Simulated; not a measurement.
# C₆H₅F: geometry at several levels

Wanted for C₆H₅F: geometry at several levels.

Method: the levels named in each step.

**1. Starting point**

Bond lengths: F1–C2 1.351 Å, C2–C3 1.382 Å, C3–C4 1.384 Å, C4–C5 1.385 Å, C5–C6 1.385 Å, C2–C7 1.383 Å, C6–C7 1.384 Å, C3–H8 1.079 Å, C4–H9 1.080 Å, C5–H10 1.080 Å, C6–H11 1.080 Å, C7–H12 1.079 Å. Angles (14 of 18 angles, heavy atoms first): F1–C2–C3 119.0°, F1–C2–C7 118.9°, C3–C2–C7 122.1°, C2–C3–C4 118.5°, C3–C4–C5 120.3°, C4–C5–C6 120.2°, C5–C6–C7 120.3°, C2–C7–C6 118.5°, C2–C3–H8 119.8°, C4–C3–H8 121.7°, C3–C4–H9 119.6°, C5–C4–H9 120.1°, C4–C5–H10 119.9°, C6–C5–H10 119.9°.

Coordinates:

```xyz
12

F     2.0357    0.8373    0.1036
C     0.7878    0.3244    0.0414
C    -0.2910    1.1886    0.0289
C    -1.5660    0.6540   -0.0379
C    -1.7465   -0.7186   -0.0911
C    -0.6510   -1.5658   -0.0762
C     0.6312   -1.0487   -0.0114
H    -0.1251    2.2535    0.0716
H    -2.4204    1.3137   -0.0493
H    -2.7435   -1.1294   -0.1434
H    -0.7927   -2.6353   -0.1160
H     1.4998   -1.6881   -0.0009
```

**2. A rough first relaxation, PBE-D4/def2-SVP**

input.yaml

```yaml
crystal:
  periodic: [false, false, false]
  atoms:
    - { symbol: F, position_ang: [2.03573, 0.83731, 0.10355] }
    - { symbol: C, position_ang: [0.78783, 0.32436, 0.04142] }
    - { symbol: C, position_ang: [-0.29104, 1.1886, 0.02886] }
    - { symbol: C, position_ang: [-1.56602, 0.65397, -0.03787] }
    - { symbol: C, position_ang: [-1.74647, -0.71859, -0.09111] }
    - { symbol: C, position_ang: [-0.65102, -1.56585, -0.07621] }
    - { symbol: C, position_ang: [0.63124, -1.04868, -0.01136] }
    - { symbol: H, position_ang: [-0.1251, 2.25354, 0.0716] }
    - { symbol: H, position_ang: [-2.42041, 1.31369, -0.04931] }
    - { symbol: H, position_ang: [-2.74346, -1.12944, -0.14343] }
    - { symbol: H, position_ang: [-0.79274, -2.63528, -0.11603] }
    - { symbol: H, position_ang: [1.49985, -1.6881, -0.00086] }
basis:
  gaussian: { orbitals: def2-SVP }
hamiltonian:
  xc: pbe
  dispersion: d4
relax:
  f_tol: 0.03
  max_steps: 200
```

Launch:

```bash
$ dft run input.yaml --threads 4 --pin off --max-ram 10240MiB --backend cpu --events-out ev --progress --plain --runs-dir out
```

After this run come: Relaxation, r2SCAN-D4/def2-TZVPP; Relaxation, B3LYP-D4/def2-TZVPP.

Q: Predict the outcome of this session. Wanted: F1–C2 at B3LYP-D4/def2-TZVPP; C2–C3 at B3LYP-D4/def2-TZVPP; C2–C7 at B3LYP-D4/def2-TZVPP.

**Answer**, as computed:

```
                    quantity    value
F1–C2 at B3LYP-D4/def2-TZVPP  1.351 Å
C2–C3 at B3LYP-D4/def2-TZVPP  1.383 Å
C2–C7 at B3LYP-D4/def2-TZVPP  1.383 Å
```

What this shows: The F–C distance spreads over 0.002 Å, from r2SCAN-D4/def2-TZVPP (shortest) to B3LYP-D4/def2-TZVPP. The geometry at B3LYP-D4/def2-TZVPP gives a rotational constant A of 0.1906 cm⁻¹ for the commonest isotopes; measured is 0.189 cm⁻¹ (a printed reference work, data compilation), a miss of +0.8 %. Ground-state constants hold zero-point motion. The misses by level: r2SCAN-D4/def2-TZVPP +0.7 % (1.9 min); B3LYP-D4/def2-TZVPP +0.8 % (2.3 min). Against the measured dipole moment of C6H5F, 1.6 D (NIST CCCBDB Release 22 (SRD 101), experimental dipoles), the calculated 1.53 D is off by -4.4 %. That is B3LYP-D4/def2-TZVPP.

**Sources of the measured values.**

From a printed reference work, data compilation, for the gas of C6H5F: rotational constant 0.189 cm⁻¹.

NIST CCCBDB Release 22 (SRD 101), experimental dipoles reports, for the gas of C6H5F: dipole moment 1.6 D.

Cost: 3 timed runs behind this (inputs of 12 atoms) took 9.2 to 43 s of wall time each, on 4 threads of Intel Xeon at 2.7 GHz. For example: r2SCAN-D4/def2-TZVPP relaxation, 34 s; B3LYP-D4/def2-TZVPP relaxation, 43 s. The times give a sense of scale, and aren't a controlled comparison. The hosts were shared, and the program was a development build.
